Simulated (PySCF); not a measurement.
**Cl2 (chlorine) at B3LYP/6-31G(d) (spherical functions)**

Aim: the energy change on altering one bond length of Cl2 (chlorine) at B3LYP/6-31G* (spherical functions), from 2 runs. The job is set up through a Python script.

Program for the calculation: PySCF 2.14.0.

2 further runs of the same task are left out: 2 set aside as unsound or not needed.

**What is known from experiment.**

Molecular chlorine, $\mathrm{Cl_2}$: measured properties

Chlorine is a diatomic gas under ordinary conditions. The values below are compiled ones from reference works and describe the gaseous molecule.

Spectroscopy gives an equilibrium bond length of $0.1989\ \mathrm{nm}$ [7]. Another compilation has $1.99\ \text{Å}$ [2], and an old value from band spectra is $1.98\ \text{Å}$ [8]. The harmonic constant of the stretching vibration is listed as $559.7\ \mathrm{cm^{-1}}$ [2]. An older spectroscopic value of $564.9\ \mathrm{cm^{-1}}$ [7] is doubtful, since it lies above the usual harmonic constant of about $560\ \mathrm{cm^{-1}}$, and the observed fundamental is lower still.

The spectroscopic dissociation energy $D_0$ is $2.481\ \mathrm{eV}$ [7]. The bond dissociation energy at $298\ \mathrm{K}$, from thermochemical data, is $58.2\ \mathrm{kcal/mol}$ [5], or about $2.5\ \mathrm{eV}$; the same figure is also tabulated simply as the bond energy [6]. The value at $298\ \mathrm{K}$ is expected to exceed $D_0$ by about $0.04\ \mathrm{eV}$, because it includes the thermal enthalpy of the atoms and the molecule. A static calculation without spin-orbit coupling should give a well deeper than $D_0$ by roughly $0.1\ \mathrm{eV}$, about one third of it from zero-point energy and the rest from the spin-orbit lowering of the two free atoms.

The first ionization energy is given as $11.48 \pm 0.01\ \mathrm{eV}$ [1] and as $11.50\ \mathrm{eV}$ [2]. For the electron affinity there are two older values, $2.44\ \mathrm{eV}$ [13] and $2.5\ \mathrm{eV}$ [12]. Both are close to the accepted adiabatic affinity of about $2.4\ \mathrm{eV}$; the vertical affinity is much smaller, as the bond lengthens considerably in the anion.

The mean polarizability volume is $4.50\ \text{Å}^3$ from molar refraction [11]. Other compiled values are $4.6 \times 10^{-30}\ \mathrm{m^3}$ [10] and an older $46.1 \times 10^{-25}\ \mathrm{cm^3}$ [9], which agree with each other at about $4.6\ \text{Å}^3$.

The molar heat capacity of the gas at constant pressure is $34.13\ \mathrm{J\,K^{-1}\,mol^{-1}}$ at $288.15\ \mathrm{K}$ and $1\ \mathrm{atm}$ [4]. At constant volume it is $6.01\ \mathrm{cal\,K^{-1}\,mol^{-1}}$ at room temperature [3], slightly below the usual value of roughly $6.1$ in the same unit.

Sources

[1] a printed reference work, on ionization potentials of molecular species
[2] a printed reference work, on atomic polarizabilities and spectroscopic constants of diatomic molecules
[3] a printed reference work, on kinetic theory and specific heats of gases
[4] a printed reference work, on heat capacities of gases and energy equipartition
[5] a printed reference work, on bond dissociation energies of gaseous molecules
[6] a printed reference work, on lone pairs, electronegativity and diatomic bond energies
[7] a printed reference work, on molecular spectroscopy data for small molecules
[8] a printed reference work, on interatomic potentials and constants of diatomic molecules
[9] a printed reference work, on high-pressure gas chromatography with supercritical mobile phases
[10] a printed reference work, on induced dipole interactions and molecular polarizabilities
[11] a printed reference work, on dipole moments and polarizabilities of small molecules
[12] a printed reference work, on ionization and excitation processes in gas plasmas
[13] a printed reference work, on molecular dipole moments, polarizabilities and electron affinities

This is context; the session makes no direct comparison.

## 1. The structure to begin with

The species is Cl2 (2 atoms), meant as a singlet with charge 0. SMILES: `ClCl`. The shape is that of a PBE0-D4/def2-TZVP optimisation.

Bond lengths: Cl1–Cl2 1.982 Å.

## 2. A single-point energy at B3LYP/6-31G(d) (spherical functions)

The input, input.py:

```python
from pyscf import gto, dft

mol = gto.M(
    atom='''
Cl       0.845690      -0.281600       0.433600
Cl      -0.845690       0.281600      -0.433600
''',
    basis='6-31g*',
    verbose=4,
    charge=0,
    max_memory=1860,
)

mf = dft.RKS(mol, xc='b3lyp')
mf.grids.level = 5
mf.conv_tol = 1e-10
mf.kernel()
if not mf.converged:
    mf = mf.newton().run(mf.mo_coeff, mf.mo_occ)

e_tot = mf.e_tot
print('E = %.10f Eh' % e_tot)
```

Started as:

```
$ OMP_NUM_THREADS=1 python input.py
```

Output:

```text
PySCF version 2.14.0

[INPUT] num. atoms = 2
[INPUT] num. electrons = 34
[INPUT] charge = 0
[INPUT] spin (= nelec alpha-beta = 2S) = 0
[INPUT] symmetry False subgroup None
[INPUT] Mole.unit = angstrom
[INPUT] Symbol           X                Y                Z      unit          X                Y                Z       unit  Magmom
[INPUT]  1 Cl     0.845690000000  -0.281600000000   0.433600000000 AA    1.598122486283  -0.532146876678   0.819385247611 Bohr   0.0
[INPUT]  2 Cl    -0.845690000000   0.281600000000  -0.433600000000 AA   -1.598122486283   0.532146876678  -0.819385247611 Bohr   0.0

nuclear repulsion = 77.1441326129708
number of shells = 16
number of NR pGTOs = 102
number of NR cGTOs = 36
basis = 6-31g*
ecp = {}

******** <class 'pyscf.dft.rks.RKS'> ********
method = RKS
initial guess = minao
damping factor = 0
level_shift factor = 0
DIIS = <class 'pyscf.scf.diis.CDIIS'>
diis_start_cycle = 1
diis_space = 8
diis_damp = 0
SCF conv_tol = 1e-10
SCF conv_tol_grad = None
SCF max_cycles = 50
direct_scf = True
direct_scf_tol = 1e-13
XC library pyscf.dft.libxc version 7.0.0
    S. Lehtola, C. Steigemann, M. J.T. Oliveira, and M. A.L. Marques.,  SoftwareX 7, 1–5 (2018)
XC functionals = b3lyp
    P. J. Stephens, F. J. Devlin, C. F. Chabalowski, and M. J. Frisch.,  J. Phys. Chem. 98, 11623 (1994)
radial grids:
    Treutler-Ahlrichs [JCP 102, 346 (1995); DOI:10.1063/1.469408] (M4) radial grids

becke partition: Becke, JCP 88, 2547 (1988); DOI:10.1063/1.454033
pruning grids: <function nwchem_prune>
grids dens level: 5
symmetrized grids: False
atomic radii adjust function: <function treutler_atomic_radii_adjust>
small_rho_cutoff = 0
Set gradient conv threshold to 1e-05
Initial guess from minao.
tot grids = 86096
init E= -920.503256463905
  HOMO = -0.313649066744895  LUMO = -0.158220479276943  gap/eV = 4.22943
cycle= 1 E= -920.337113148608  delta_E= 0.166  |g|= 0.131  |ddm|= 1.68
  HOMO = -0.306905766639621  LUMO = -0.12363599522924  gap/eV = 4.98702
cycle= 2 E= -920.339752558227  delta_E= -0.00264  |g|= 0.0862  |ddm|= 0.184
  HOMO = -0.306251446592584  LUMO = -0.12112214611445  gap/eV = 5.03762
cycle= 3 E= -920.341580928101  delta_E= -0.00183  |g|= 0.0123  |ddm|= 0.0779
  HOMO = -0.309453922500607  LUMO = -0.123955719488035  gap/eV = 5.04766
cycle= 4 E= -920.341619795011  delta_E= -3.89e-05  |g|= 0.00294  |ddm|= 0.0192
  HOMO = -0.308674420316835  LUMO = -0.12304431860859  gap/eV = 5.05125
cycle= 5 E= -920.341622445271  delta_E= -2.65e-06  |g|= 4.08e-05  |ddm|= 0.00522
  HOMO = -0.308683263572213  LUMO = -0.123052595091721  gap/eV = 5.05127
cycle= 6 E= -920.341622445912  delta_E= -6.41e-10  |g|= 1.17e-06  |ddm|= 7.01e-05
  HOMO = -0.308682961050671  LUMO = -0.123052253299297  gap/eV = 5.05127
cycle= 7 E= -920.341622445912  delta_E= 1.14e-13  |g|= 7.76e-08  |ddm|= 2.2e-06
  HOMO = -0.308682997770247  LUMO = -0.123052292614986  gap/eV = 5.05127
Extra cycle  E= -920.341622445912  delta_E= -3.41e-13  |g|= 6.16e-08  |ddm|= 2.3e-07
converged SCF energy = -920.341622445912
E = -920.3416224459 Eh
```

Run time: 2.2 s. Hardware: 1 thread of Arm Neoverse V1, shared host; peak memory 0.21 GiB.

## 3. The distorted shape

The input, job.py:

```python
from pyscf import gto, dft

molecule = gto.M(
    atom=[
    ('Cl', (1.099410, -0.366084, 0.563687)),
    ('Cl', (-0.845690, 0.281600, -0.433600)),
],
    basis='6-31g*',
    spin=0,
    verbose=3,
    max_memory=1860,
)

myscf = dft.RKS(molecule)
myscf.xc = 'b3lyp'
myscf.conv_tol = 1e-10
myscf.grids.level = 5
myscf.kernel()
if not myscf.converged:
    myscf = myscf.newton().run(myscf.mo_coeff, myscf.mo_occ)

e_tot = myscf.e_tot
print('E = %.10f Eh' % e_tot)
```

Started as:

```
$ OMP_NUM_THREADS=1 python job.py
```

Output:

```text
converged SCF energy = -920.330603743579
E = -920.3306037436 Eh
```

Run time: 2.2 s. Hardware: 1 thread of Arm Neoverse V1, shared host; peak memory 0.21 GiB.

## 4. Results

Level: B3LYP/6-31G* (spherical functions).

| quantity | value |
| --- | --- |
| first shape: total energy | -920.34162 Eh |
| first shape: dipole moment | 0.00 D |
| first shape: HOMO energy | -8.40 eV |
| first shape: LUMO energy | -3.35 eV |
| first shape: HOMO–LUMO gap | 5.05 eV |
| distorted shape: total energy | -920.33060 Eh |
| distorted shape: dipole moment | 0.00 D |
| distorted shape: HOMO energy | -8.95 eV |
| distorted shape: LUMO energy | -5.51 eV |
| distorted shape: HOMO–LUMO gap | 3.43 eV |
| energy change with the Cl1–Cl2 bond stretched from 1.982 to 2.280 Å | 0.300 eV |

In words: With the Cl1–Cl2 bond stretched from 1.982 to 2.280 Å the energy rises by 0.30 eV (28.9 kJ/mol). The first shape isn't relaxed at this level, so the change isn't measured from a minimum.
